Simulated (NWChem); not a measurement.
**UM06-2X/def2-TZVPP run of CaH (SMILES [CaH])**

Aim: the vertical ionisation energy of CaH at UM06-2X/def2-TZVPP, from 2 runs. 

The results are computed with NWChem 7.3.0.

9 further runs of the same task are left out: 9 set aside as unsound or not needed. Runs told in other sessions of the task aren't counted.

**What is known from experiment.**

**Q: Where do the lowest electronic transitions lie?**
A: Laser-induced fluorescence on a cryogenic buffer-gas beam puts the 0-0 line to $A\,^2\Pi_{1/2}$ ($J'=1/2$) at $431.274552$ THz and that to $B\,^2\Sigma^+$ ($N'=0$) at $472.026689$ THz, each within $0.00006$ THz [1]. Both are single lines from the $N''=1$, $J''=3/2$, $F''=2$ level of $X\,^2\Sigma^+$, with the hyperfine structure of the upper states unresolved [1]. They are therefore not band origins.

**Q: What are the vibrational spacings?**
A: Differences between lines of the same experiment give $37.7718$ THz for $v=0$ to $1$ in the ground state and $36.6249$ THz for $v=1$ to $2$, both at $N=1$ [1]. The $v=0$ to $1$ spacing is $38.8393$ THz in $A\,^2\Pi_{1/2}$ and $37.3022$ THz in $B\,^2\Sigma^+$ [1]. A compiled harmonic frequency for the ground state of $^{40}\mathrm{Ca}^{1}\mathrm{H}$ is $1299\ \mathrm{cm^{-1}}$ [3]. This is the number to set beside a harmonic calculation, since anharmonicity lowers the first measured spacing by about $40\ \mathrm{cm^{-1}}$.

**Q: What is known of the geometry?**
A: The compiled equilibrium bond length, from molecular spectroscopy, is $2.0020$ Å [3]. Millimetre-wave absorption, on metal vapour reacted with hydrogen atoms, gives a compiled rotational constant $B_0 = 126.7729$ GHz for the main isotopologue [4]. $B_0$ includes zero-point motion and lies about 1% below the constant of the equilibrium structure.

**Q: What is the enthalpy of formation?**
A: Compiled values for the gas, formed from the elements, are $54.7$ kcal/mol at $298.15$ K and $55$ kcal/mol at 0 K [2].

**Q: What are the electron $g$ values?**
A: The compiled values are $g_\parallel - 2 = (13 \pm 4)\times10^{-4}$ and $g_\perp - 2 = (-34 \pm 4)\times10^{-4}$ [5]. They probably come from electron spin resonance of matrix-isolated molecules rather than of the free gas, so a small matrix shift may be included. They are counted from exactly 2, so a calculated shift from the free-electron value needs about $23\times10^{-4}$ added before comparison.

Sources

[1] "Probing the limits of optical cycling in a predissociative diatomic molecule" (2023, arXiv:2306.01184)
[2] a printed reference work, on thermochemical properties of cadmium and calcium compounds
[3] a printed reference work, on spectroscopic constants of diatomic molecules
[4] a printed reference work, on millimeter-wave rotational spectroscopy of metal-containing small molecules
[5] a printed reference work, on relativistic calculation of molecular electronic g-tensors

This is context; the session makes no direct comparison.

## (1) The system as given

The species is CaH (2 atoms), meant as a doublet with charge 0. As SMILES, `[CaH]`. The shape is that of a PBE0-D4/def2-TZVP optimisation.

Bond lengths: Ca1–H2 1.990 Å.

## (2) Energy and gradient at UM06-2X/def2-TZVPP

run.py

```python
from ase import Atoms
from ase.calculators.nwchem import NWChem

mol = Atoms(['Ca', 'H'], positions=[
    [0.000000, 0.000000, 0.020040],
    [-0.000000, -0.000000, 2.009840],
])

calc = NWChem(
    label='cah',
    theory='dft',
    memory='2200 mb',
    basis='def2-TZVPP',
    basispar='spherical bse',
    dft={'xc': 'm06-2x', 'mult': '2', 'grid': 'xfine', 'convergence': 'energy 1e-08', 'iterations': '100', 'mulliken': None},
)
mol.calc = calc

forces = mol.get_forces()
print("Total energy (eV):", round(mol.get_potential_energy(), 6))
print("forces (eV/A):")
for s, f in zip(mol.symbols, forces):
    print(f"{s:2s} {f[0]:10.5f} {f[1]:10.5f} {f[2]:10.5f}")
```

The run is started by

```bash
$ export ASE_NWCHEM_COMMAND="nwchem PREFIX.nwi > PREFIX.nwo"
$ python run.py
```

Output:

```text
Total energy (eV): -18452.637581
forces (eV/A):
Ca   -0.00000    0.00000   -0.20199
H     0.00000   -0.00000    0.20199
```

The calculator wrote cah.nwi:

```
title "cah"

permanent_dir cah

scratch_dir cah

start cah

geometry units angstrom nocenter noautosym noautoz
  Ca 0.0000000000000000e+00 0.0000000000000000e+00 2.0039999999999999e-02
  H  -0.0000000000000000e+00 -0.0000000000000000e+00 2.0098400000000001e+00
end

memory 2200 mb

basis spherical bse noprint
   * library def2-TZVPP
end

dft
  xc m06-2x
  mult 2
  grid xfine
  convergence energy 1e-08
  iterations 100
  mulliken
end

task dft gradient
```

cah.nwo, shortened:

```text
[...]
      One electron energy =     -938.437566765888
[... 1 line left out ...]
    Exchange-Corr. energy =      -36.436548214730
[... 6 lines left out ...]
                    DFT Final Alpha Molecular Orbital Analysis
[... 810 lines left out ...]
          Convergence on energy requested:  1.00D-08
[...]
  wavefunction    = open shell
                         DFT ENERGY GRADIENTS
    atom               coordinates                        gradient
                 x          y          z           x          y          z
   1 Ca      0.000000   0.000000   0.037870    0.000000  -0.000000   0.003928
   2 H       0.000000   0.000000   3.798047   -0.000000   0.000000  -0.003928
[...]
```

Run time: 13 s. Hardware: 1 thread of Intel Xeon 6975P-C (Granite Rapids), shared host; peak memory 0.12 GiB.

## (3) The singlet cation: the energy at M06-2X/def2-TZVPP

cah.nw

```
start cah
memory stack 880 mb heap 220 mb global 1100 mb
charge 1
geometry units angstrom noautosym nocenter noautoz
Ca       0.000000       0.000000       0.020040
H        0.000000       0.000000       2.009840
end
basis spherical bse
* library def2-TZVPP
end
dft
xc m06-2x
grid xfine
convergence energy 1e-08
maxiter 100
mulliken
end
task dft energy
```

The run is started by

```bash
$ nwchem cah.nw > cah.out
```

Output:

```text
[...]
          Wavefunction type:  closed shell.
          No. of atoms     :     2
          No. of electrons :    20
[...]
          Charge           :     1
          Spin multiplicity:     1
[...]
          AO basis - number of functions:    50
[...]
              XC Information
              --------------
                       M06-2X Method XC Functional
                     Hartree-Fock (Exact) Exchange  0.540
                        M06-2X Exchange Functional  1.000
                      M06-2X Correlation Potential  1.000
[...]
 d= 0,ls=0.0,diis     1   -677.7573062169 -6.83D+02  2.94D-02  2.07D+00     0.6
[...]
 d= 0,ls=0.0,diis    11   -677.9068223768 -2.01D-09  7.87D-07  1.30D-10     5.0
         Total DFT energy =     -677.906822376844
      One electron energy =     -933.390417282385
           Coulomb energy =      286.446303643258
    Exchange-Corr. energy =      -36.281607611973
 Nuclear repulsion energy =        5.318898874256
[...]
      Total Density - Mulliken Population Analysis
     ---------------------------------------------
    Atom       Charge   Shell Charges
 -----------   ------   -------------------------------------------------------
    1 Ca  20    18.84   2.00  2.00  1.16  0.82  0.48  0.01  5.99  4.72  1.29  0.14  0.00  0.04  0.12  0.07
    2 H    1     1.16   0.21  0.58  0.35  0.00  0.01  0.00
[...]
```

Run time: 5.7 s. Hardware: 1 thread of Intel Xeon 6975P-C (Granite Rapids), shared host; peak memory 0.12 GiB.

## (4) What came out

At UM06-2X/def2-TZVPP:

```
                                          quantity          value
                         doublet CaH: total energy  -678.12193 Eh
                        doublet CaH: dipole moment         2.73 D
   doublet CaH: HOMO energy (highest over α and β)       -4.75 eV
    doublet CaH: LUMO energy (lowest over α and β)       -2.97 eV
                                 doublet CaH: ⟨S²⟩          0.752
             doublet CaH: largest force on an atom     0.202 eV/Å
                      singlet cation: total energy  -677.90682 Eh
                       singlet cation: HOMO energy      -12.54 eV
                       singlet cation: LUMO energy       -6.58 eV
                     singlet cation: HOMO–LUMO gap        5.96 eV
vertical ionisation energy (to the singlet cation)       5.853 eV
```

The vertical ionisation energy comes to 5.85 eV (135 kcal/mol).
